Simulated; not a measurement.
**HF/def2-TZVPPD run of BH (SMILES [BH])**

What is the vertical electron affinity of BH at HF/def2-TZVPPD? 

The calculation is run with an electronic-structure code.

36 further runs of the same task are left out: 36 set aside as unsound or not needed.

**What is known from experiment.**

The sharpest test is rotational. For ¹¹BH in its ground state, X¹Σ⁺ (v=0), the J=1–0 transition lies at 708309.211 MHz with hyperfine structure removed, uncertain by 9 kHz [5]. It was measured by millimetre-wave spectroscopy with fluorescence detection, in a supersonic beam made by photodissociating diborane in argon [5]. The frequency is close to 2B₀, not B₀ itself.

The same work gives ground-state ¹¹B constants: a quadrupole coupling eq₀Q of −6.43 ± 0.05 MHz and a nuclear spin-rotation constant of 0.410 ± 0.005 MHz [5]. Both test a calculation to about 1%.

Constants for the excited A¹Π (v=0) state come from fitting six components to the optical R(0) line [5] and are much coarser. The ¹¹B quadrupole couplings are eq₀Q = 30 ± 6 MHz and eq₂Q = −27 ± 6 MHz [5], good only for a rough comparison, and the sign and size of eq₂Q depend on the convention used to define it. The nuclear spin–electron orbital constants are 108 ± 11 MHz for ¹¹B and 36 ± 5 MHz for ¹H [5].

Reference works give a bond length of 1.232 Å [4] or 1.233 Å [6], and a harmonic frequency ωₑ of 2366.9 cm⁻¹ [4]. The latter compares directly with a computed harmonic frequency, not with an observed fundamental.

The compiled thermochemistry is looser. The standard enthalpy of formation of the gas is given as 443 ± 8 kJ/mol [1]; an older figure is 449.61 kJ/mol at 298 K [2, 3], with 446.4 kJ/mol at 0 K [3]. The older 298 K figure falls within the uncertainty of the first, so these values cannot separate methods that differ by a few kJ/mol.

The compiled bond enthalpy at 298 K is 79 ± 1 kcal/mol [7], and the atomization energy is 79.1 kcal/mol [8]. Both are old and appear low, since later work gives about 82 kcal/mol.

Zero-point motion, absent from a static calculation, lowers the dissociation energy by roughly 3 kcal/mol and the rotational frequency by roughly 2%.

Sources

[1] a printed reference work, on thermochemical and electrochemical data tables
[2] a printed reference work, on thermochemical data of aluminium and boron compounds
[3] a printed reference work, on gas-phase heats of formation of small molecules
[4] a printed reference work, on ab initio calculations of small molecule properties
[5] "Vibrational branching ratios and hyperfine structure of $^{11}$BH and its suitability for laser cooling" (2014, arXiv:1404.6174)
[6] a printed reference work, on bond force constants and lengths of diatomic molecules
[7] a printed reference work, on ionic radii and diatomic bond strengths tables
[8] a printed reference work, on bond energies and atomization of binary compounds

This is context; the session makes no direct comparison.

## 1. The system as given

BH: 2 atoms, total charge 0, spin state singlet. As SMILES, `[BH]`. Geometry: the measured bond length.

Bond lengths: B1–H2 1.232 Å.

## 2. A single-point energy at HF/def2-TZVPPD

molecule.yaml

```yaml
basis:
  gaussian: {orbitals: def2-TZVPPD.json}
crystal:
  periodic: [false, false, false]
  atoms:
    - {symbol: B, position_ang: [0.000000, 0.000000, 0.000000]}
    - {symbol: H, position_ang: [0.000000, 0.000000, 1.232400]}
output: {orbitals: {seedname: orbitals}}
hamiltonian: {xc: hf}
accuracy: high
```

The basis set def2-TZVPPD is read from a file made from the Basis Set Exchange's data (not shown).

Run with:

```console
dft run molecule.yaml --threads 1 --pin off --max-ram 3480MiB --events-out events.jsonl --progress --plain --runs-dir runs
```

Standard output:

```text
Warning: RAYON_NUM_THREADS=1 ignored (pool sized by the plan → 1); use --threads N
Functional definition: HF
  name "HF"
  exchange = exact_x
  correlation = 0
691 factors; integrals over basis functions are off by at most 3.4e-9 eV
mean field evaluation 1: about -683.4457 eV, gradient 7.5e0 eV
mean field evaluation 2: about -683.4454 eV, gradient 7.5e0 eV
mean field evaluation 4: about -683.8309 eV, gradient 5.3e-1 eV
mean field evaluation 8: about -683.8341 eV, gradient 2.8e-4 eV
mean field -683.83412992 eV, -25.1304407550 hartree, gradient 5.7e-9 eV, S^2 0.000000; 0 other end points of the search recorded, 0 dependent functions left out
reference -683.83412992 eV, -25.1304407550 hartree; 3, 3 occupied and 51, 51 virtual orbitals, 691 factors
Total energy: -683.83412992 eV, -25.1304407550 hartree
```

It took 0.22 s on 1 thread of Arm Neoverse V2, shared host.

## 3. The doublet anion

molecule.yaml

```yaml
crystal:
  periodic: [false, false, false]
  atoms:
    - {symbol: B, position_ang: [0.000000, 0.000000, 0.000000]}
    - {symbol: H, position_ang: [0.000000, 0.000000, 1.232400]}
basis:
  gaussian:
    orbitals: def2-TZVPPD.json
total_charge: -1
accuracy: high
output: {orbitals: {seedname: orbitals}}
hamiltonian:
  xc: hf
magnetization:
  spin_polarized: true
  initial_magnetization: 1
```

The basis set def2-TZVPPD is read from a file made from the Basis Set Exchange's data (not shown).

Run with:

```console
dft run molecule.yaml --threads 1 --pin off --max-ram 3480MiB --events-out events.jsonl --progress --plain --runs-dir runs
```

Standard output:

```text
Warning: RAYON_NUM_THREADS=1 ignored (pool sized by the plan → 1); use --threads N
[... 4 set-up lines as earlier in the session ...]
691 factors; integrals over basis functions are off by at most 3.4e-9 eV
mean field evaluation 1: about -679.9079 eV, gradient 1.3e1 eV
mean field evaluation 2: about -679.9069 eV, gradient 1.3e1 eV
mean field evaluation 4: about -682.3146 eV, gradient 1.1e0 eV
mean field evaluation 8: about -682.3476 eV, gradient 1.1e-3 eV
mean field evaluation 16: about -682.3476 eV, gradient 5.5e-4 eV
mean field evaluation 32: about -682.4548 eV, gradient 7.4e-1 eV
mean field evaluation 64: about -682.3687 eV, gradient 5.7e0 eV
mean field evaluation 96: about -679.4016 eV, gradient 9.8e0 eV
mean field evaluation 128: about -683.3590 eV, gradient 4.4e-1 eV
mean field evaluation 160: about -682.3476 eV, gradient 2.1e-5 eV
mean field -683.38112124 eV, -25.1137929932 hartree, gradient 2.8e-8 eV, S^2 1.104225; 7 other end points of the search recorded, 0 dependent functions left out
reference -683.38112124 eV, -25.1137929932 hartree; 4, 3 occupied and 50, 51 virtual orbitals, 691 factors
Total energy: -683.38112124 eV, -25.1137929932 hartree
```

It took 0.66 s on 1 thread of Arm Neoverse V2, shared host.

## 4. Summary of results

At HF/def2-TZVPPD:

```
                                         quantity         value
                         singlet BH: total energy  -25.13044 Eh
                          singlet BH: HOMO energy      -9.47 eV
                          singlet BH: LUMO energy       1.17 eV
                        singlet BH: HOMO–LUMO gap      10.64 eV
                      doublet anion: total energy  -25.11379 Eh
doublet anion: HOMO energy (highest over α and β)      -0.30 eV
 doublet anion: LUMO energy (lowest over α and β)       5.42 eV
                              doublet anion: ⟨S²⟩         1.104
vertical electron affinity (to the doublet anion)     -0.453 eV
```

What this shows: The anion lies 0.45 eV (10.4 kcal/mol) above the neutral: the electron isn't bound at this level, and such a value depends on the basis. Hartree–Fock misses the correlation that binds many anions. ⟨S²⟩ (doublet anion) is 1.10 where a pure doublet has 0.75: the reference is spin-contaminated.
